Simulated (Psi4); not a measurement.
**triplet C3H2O at 6 levels**

We compute a comparison of 6 runs (UB3LYP/6-31G*, UBHLYP/6-311+G**, UCAM-B3LYP/6-311+G**, UM06-2X/6-311+G**, UM06-L/6-311+G**) of triplet C3H2O. 

The results are computed with Psi4 1.11.

2 further runs of the same task are left out: 1 that didn't finish, 1 set aside as unsound or not needed.

**Experimental background.**

Propynal (HC≡C–CHO), free molecule: measured structure, rotational constants and dipole moment

Rotational spectroscopy gives the most precise data. A least-squares fit to Fourier-transform microwave and millimetre-wave lines of the main isotopologue in the gas phase, new lines being combined with literature ones, yields A = 68035.25798 ± 0.00032 MHz, B = 4826.223741 ± 0.000022 MHz and C = 4499.591856 ± 0.000023 MHz (S reduction, Iʳ representation) [2]. An earlier fit tabulated beside it differs by about 1 kHz in A and 0.1 kHz in B and C [2]. The constants belong to the ground vibrational state, and zero-point motion changes them by far more than these uncertainties, so constants computed from an equilibrium geometry need a vibrational correction before comparison.

Electron diffraction on the gas, analysed together with microwave data, gives the individual bond lengths and angles. A reference work lists these thermal-average (r_g) distances from a 1972 study: C≡C 1.211 ± 0.006 Å, C=O 1.214 ± 0.005 Å, C–C 1.4527 ± 0.0023 Å, acetylenic C–H 1.085 ± 0.007 Å and aldehyde C–H 1.130 ± 0.006 Å [1]. The C≡C and C=O lengths differ by less than their uncertainties, whereas the aldehyde C–H bond is clearly longer than the acetylenic one.

The angles from the same study refer to the zero-point average structure: C–C=O is 124.2 ± 0.2°, O=C–H 122.1 ± 0.8° and C≡C–C 178.6 ± 0.3° [1]. The chain is thus slightly bent, with the triple bond anti to C=O [1]. Because distances and angles are averaged differently, they do not form a single consistent geometry.

For the total electric dipole moment, a reference work gives 2.47 D [3], slightly above the usual value of about 2.4 D.

Sources

[1] a printed reference work, on gas-phase structures of small organic molecules
[2] "High Spectral Resolution Observations of Propynal (HCCCHO) towards TMC-1 from the GOTHAM Large Program on the Green Bank Telescope" (2024, arXiv:2409.16435)
[3] a printed reference work, on electric dipole moments of carbon-containing molecules

This is context; the session makes no direct comparison.

**1. The molecule**

The species is C3H2O (6 atoms), meant as a triplet with charge 0. SMILES of the parent species: `C#CC=O`. Geometry: relaxed at PBE0-D4/def2-TZVP. That shape belongs to the parent species and isn't relaxed for this state.

Bond lengths: C1–C2 1.202 Å, C2–C3 1.444 Å, C3–O4 1.202 Å, C1–H5 1.066 Å, C3–H6 1.106 Å. Angles: C1–C2–C3 177.4°, C2–C3–O4 123.9°, C2–C1–H5 178.9°, C2–C3–H6 114.4°, O4–C3–H6 121.7°.

**2. The energy at UB3LYP/6-31G(d) (spherical functions) (run 1)**

Contents of input.inp:

```
memory 1600 mb

molecule {
  0 3
  C     -0.362100     1.068300    -1.031800
  C     -0.096200     0.205600    -0.238600
  C      0.272800    -0.794900     0.734400
  O     -0.319100    -1.829900     0.889400
  H     -0.613300     1.822400    -1.741500
  H      1.160000    -0.535700     1.342000
  units angstrom
  symmetry c1
}

set basis 6-31G*
set reference uks
set puream true
set e_convergence 1e-09
set d_convergence 1e-08
set scf_type pk
set dft_radial_points 99
set dft_spherical_points 590
set maxiter 100

e, wfn = energy("b3lyp", return_wfn=True)
oeprop(wfn, "MAYER_INDICES", "QUADRUPOLE", "WIBERG_LOWDIN_INDICES")
```

The run is started by

```console
$ psi4 input.inp input.out -n 1
```

input.out:

```text
[...]
  Running in c1 symmetry.
[...]
  Nuclear repulsion =   89.271270824397206
[...]
  Multiplicity = 3
[...]
  Nalpha       = 15
  Nbeta        = 13
[...]
    Number of basis functions: 60
[...]
   @UKS iter   1:  -190.32645727294837   -2.91305e-01   9.34616e-03 ADIIS/DIIS
[...]
   @UKS iter  16:  -190.51988155337631   -1.73372e-12   6.84985e-09 DIIS
[...]
   @S^2 Observed:                2.012713094E+00
[...]
    Orbital Energies [Eh]
    ---------------------
    Alpha Occupied:
       1A    -19.256576     2A    -10.263909     3A    -10.199916
       4A    -10.183916     5A     -1.150322     6A     -0.772735
       7A     -0.681026     8A     -0.576945     9A     -0.530465
      10A     -0.510231    11A     -0.478956    12A     -0.381248
      13A     -0.309364    14A     -0.288731    15A     -0.158613
    Alpha Virtual:
      16A      0.035600    17A      0.102045    18A      0.112572
      19A      0.129135    20A      0.268652    21A      0.284495
      22A      0.437345    23A      0.474969    24A      0.494078
      25A      0.535192    26A      0.574249    27A      0.646406
[...]
  @UKS Final Energy:  -190.51988155337631
   => Energetics <=
    Nuclear Repulsion Energy =             89.2712708243972060
    One-Electron Energy =                -434.1290400102617468
    Two-Electron Energy =                 174.9913753993100443
    DFT Exchange-Correlation Energy =     -20.6534877668218328
    Empirical Dispersion Energy =           0.0000000000000000
    VV10 Nonlocal Energy =                  0.0000000000000000
    Total Energy =                       -190.5198815533763081
[...]
 Multipole Moments:
 ------------------------------------------------------------------------------------
     Multipole            Electronic (a.u.)      Nuclear  (a.u.)        Total (a.u.)
 ------------------------------------------------------------------------------------
 L = 1.  Multiply by 2.5417464519 to convert [e a0] to [Debye]
 Dipole X            :         -0.4140274            0.7469126            0.3328852
 Dipole Y            :         -1.7243686            1.9709284            0.2465598
 Dipole Z            :          0.7584728           -0.6274852            0.1309876
 Magnitude           :                                                    0.4344676
 L = 2.  Multiply by 1.3450342976 to convert [e a0^2] to [Debye ang]
 Quadrupole XX       :        -28.4018538           12.4387411          -15.9631127
 Quadrupole XY       :          6.2626574           -7.0029270           -0.7402696
[...]
```

Run time: 10 s. Hardware: 1 thread of AMD EPYC 9R45 (Zen 5), shared host; peak memory 0.75 GiB.

**3. A single-point energy at UB3LYP/6-31G(d) (Cartesian functions) (run 2)**

Contents of job.inp:

```
memory 1600 MB

molecule {
  0 3
  C     -0.362100     1.068300    -1.031800
  C     -0.096200     0.205600    -0.238600
  C      0.272800    -0.794900     0.734400
  O     -0.319100    -1.829900     0.889400
  H     -0.613300     1.822400    -1.741500
  H      1.160000    -0.535700     1.342000
  symmetry c1
  no_reorient
  no_com
}

set reference uks
set puream false
set e_convergence 1e-09
set d_convergence 1e-08
set scf_type pk
set dft_radial_points 99
set dft_spherical_points 590
set maxiter 100

energy_value, wavefunction = energy("b3lyp/6-31G*", return_wfn=True)
oeprop(wavefunction, "MAYER_INDICES", "QUADRUPOLE", "LOWDIN_CHARGES", title="B3LYP")
```

The run is started by

```console
$ psi4 -n 1 job.inp job.out
```

job.out:

```text
[...]
  Running in c1 symmetry.
[...]
  Nuclear repulsion =   89.271270824397220
[...]
  Multiplicity = 3
[...]
  Nalpha       = 15
  Nbeta        = 13
[...]
    Number of basis functions: 64
[...]
   @UKS iter   1:  -190.32829875290517   -2.92214e-01   9.02699e-03 DIIS/ADIIS
[...]
   @UKS iter  16:  -190.52378754068022   -1.96110e-12   4.52427e-09 DIIS
[...]
   @S^2 Observed:                2.012712092E+00
[...]
    Orbital Energies [Eh]
    ---------------------
    Alpha Occupied:
       1A    -19.261061     2A    -10.270062     3A    -10.204840
       4A    -10.190574     5A     -1.150738     6A     -0.773143
       7A     -0.681358     8A     -0.577188     9A     -0.530855
      10A     -0.510480    11A     -0.479253    12A     -0.381537
      13A     -0.309605    14A     -0.288963    15A     -0.158846
    Alpha Virtual:
      16A      0.035353    17A      0.101872    18A      0.112381
      19A      0.129002    20A      0.267242    21A      0.283553
      22A      0.435515    23A      0.468703    24A      0.493755
      25A      0.534717    26A      0.573907    27A      0.643008
[...]
  @UKS Final Energy:  -190.52378754068022
   => Energetics <=
    Nuclear Repulsion Energy =             89.2712708243972202
    One-Electron Energy =                -434.1035350370744936
    Two-Electron Energy =                 174.9374304179546868
    DFT Exchange-Correlation Energy =     -20.6289537459576238
    Empirical Dispersion Energy =           0.0000000000000000
    VV10 Nonlocal Energy =                  0.0000000000000000
    Total Energy =                       -190.5237875406802175
[...]
 Multipole Moments:
 ------------------------------------------------------------------------------------
     Multipole            Electronic (a.u.)      Nuclear  (a.u.)        Total (a.u.)
 ------------------------------------------------------------------------------------
 L = 1.  Multiply by 2.5417464519 to convert [e a0] to [Debye]
 Dipole X            :          6.2276260           -5.8942448            0.3333812
 Dipole Y            :         20.0500326          -19.8014952            0.2485374
 Dipole Z            :         -6.4833384            6.6134745            0.1301362
 Magnitude           :                                                    0.4357170
 L = 2.  Multiply by 1.3450342976 to convert [e a0^2] to [Debye ang]
 Quadrupole XX       :        -29.7920545           13.6596069          -16.1324476
 Quadrupole XY       :          1.8247046           -2.8871146           -1.0624099
[...]
```

Wall time 11 s (1 thread of AMD EPYC 9R45 (Zen 5), shared host); peak memory 0.78 GiB.

Runs 3 to 5 aren't shown in full; the table further down has their settings and results.

**4. Energy and forces at UM06-L/6-311+G(d,p) (run 6)**

Contents of calc.in:

```
memory 1600 mb

molecule {
  0 3
  C     -0.362100     1.068300    -1.031800
  C     -0.096200     0.205600    -0.238600
  C      0.272800    -0.794900     0.734400
  O     -0.319100    -1.829900     0.889400
  H     -0.613300     1.822400    -1.741500
  H      1.160000    -0.535700     1.342000
  symmetry c1
}

set basis 6-311+G**
set reference uks
set puream true
set e_convergence 1e-09
set d_convergence 1e-08
set scf_type pk
set dft_radial_points 99
set dft_spherical_points 590
set maxiter 100

e_tot, wfn = gradient("m06-l", return_wfn=True)
print_variables()
```

The run is started by

```console
$ psi4 -n 1 calc.in calc.out
```

calc.out:

```text
[...]
  Running in c1 symmetry.
[...]
  Nuclear repulsion =   89.271270824397206
[...]
  Multiplicity = 3
[...]
  Nalpha       = 15
  Nbeta        = 13
[...]
    Number of basis functions: 100
[...]
   @UKS iter   1:  -190.21909540861051   -2.82720e-01   7.69976e-03 ADIIS/DIIS
[...]
   @UKS iter  16:  -190.55771677954741   -1.31308e-11   7.88355e-09 DIIS
[...]
   @S^2 Observed:                2.011227914E+00
[...]
  @UKS Final Energy:  -190.55771677954741
   => Energetics <=
    Nuclear Repulsion Energy =             89.2712708243972060
    One-Electron Energy =                -433.9814619118346855
    Two-Electron Energy =                 179.6642236749762276
    DFT Exchange-Correlation Energy =     -25.5117493670861712
    Empirical Dispersion Energy =           0.0000000000000000
    VV10 Nonlocal Energy =                  0.0000000000000000
    Total Energy =                       -190.5577167795474054
[...]
 Multipole Moments:
 ------------------------------------------------------------------------------------
     Multipole            Electronic (a.u.)      Nuclear  (a.u.)        Total (a.u.)
 ------------------------------------------------------------------------------------
 L = 1.  Multiply by 2.5417464519 to convert [e a0] to [Debye]
 Dipole X            :         -0.3922475            0.7469126            0.3546651
 Dipole Y            :         -1.7529632            1.9709284            0.2179652
 Dipole Z            :          0.7961192           -0.6274852            0.1686341
 Magnitude           :                                                    0.4491477
[...]
  -Total Gradient:
     Atom            X                  Y                   Z
    ------   -----------------  -----------------  -----------------
       1        0.009678191979    -0.023788037942     0.023923737014
       2       -0.016684255482     0.049576936418    -0.046816699151
       3       -0.055052691321    -0.146216283550     0.046883242735
       4        0.059545503472     0.110530138030    -0.019758269026
       5       -0.001282286868     0.001596698191    -0.002157328762
       6        0.003798681547     0.008311043341    -0.002078728781
[...]
```

It took 46 s on 1 thread of AMD EPYC 9R45 (Zen 5), shared host; peak memory 0.76 GiB.

**5. The series**

| run | level | Cartesian functions | task | energy (Eh) | dipole moment (D) | HOMO energy (eV) | ⟨S²⟩ | wall time |
| --- | --- | --- | --- | --- | --- | --- | --- | --- |
| 1 | UB3LYP/6-31G* (spherical functions) | no | energy | -190.519882 | 1.10 | -4.32 | 2.013 | 10 s |
| 2 | UB3LYP/6-31G* (Cartesian functions) | yes | energy | -190.523788 | 1.11 | -4.32 | 2.013 | 11 s |
| 3 | UBHLYP/6-311+G** | no | gradient | -190.478805 | 1.11 | -6.20 | 2.029 | 23 s |
| 4 | UCAM-B3LYP/6-311+G** | no | energy | -190.495000 | 1.19 | -6.34 | 2.019 | 24 s |
| 5 | UM06-2X/6-311+G** | no | gradient | -190.499408 | 1.13 | -6.04 | 2.014 | 48 s |
| 6 | UM06-L/6-311+G** | no | gradient | -190.557717 | 1.14 | -3.95 | 2.011 | 46 s |

**6. Summary of results**

| quantity | value |
| --- | --- |
| run 6: total energy | -190.55772 Eh |
| run 6: dipole moment | 1.14 D |
| run 6: HOMO energy (highest over α and β) | -3.95 eV |
| run 6: ⟨S²⟩ | 2.011 |
| run 6: largest force on an atom | 8.388 eV/Å |

**Reading.** The dipole moment (its size) runs from 1.10 D (UB3LYP/6-31G*) to 1.19 D (UCAM-B3LYP/6-311+G**). The two ends differ in method and basis. Totals of different functionals can't be ranked against each other. All runs together took 2.7 min, the longest 48 s.
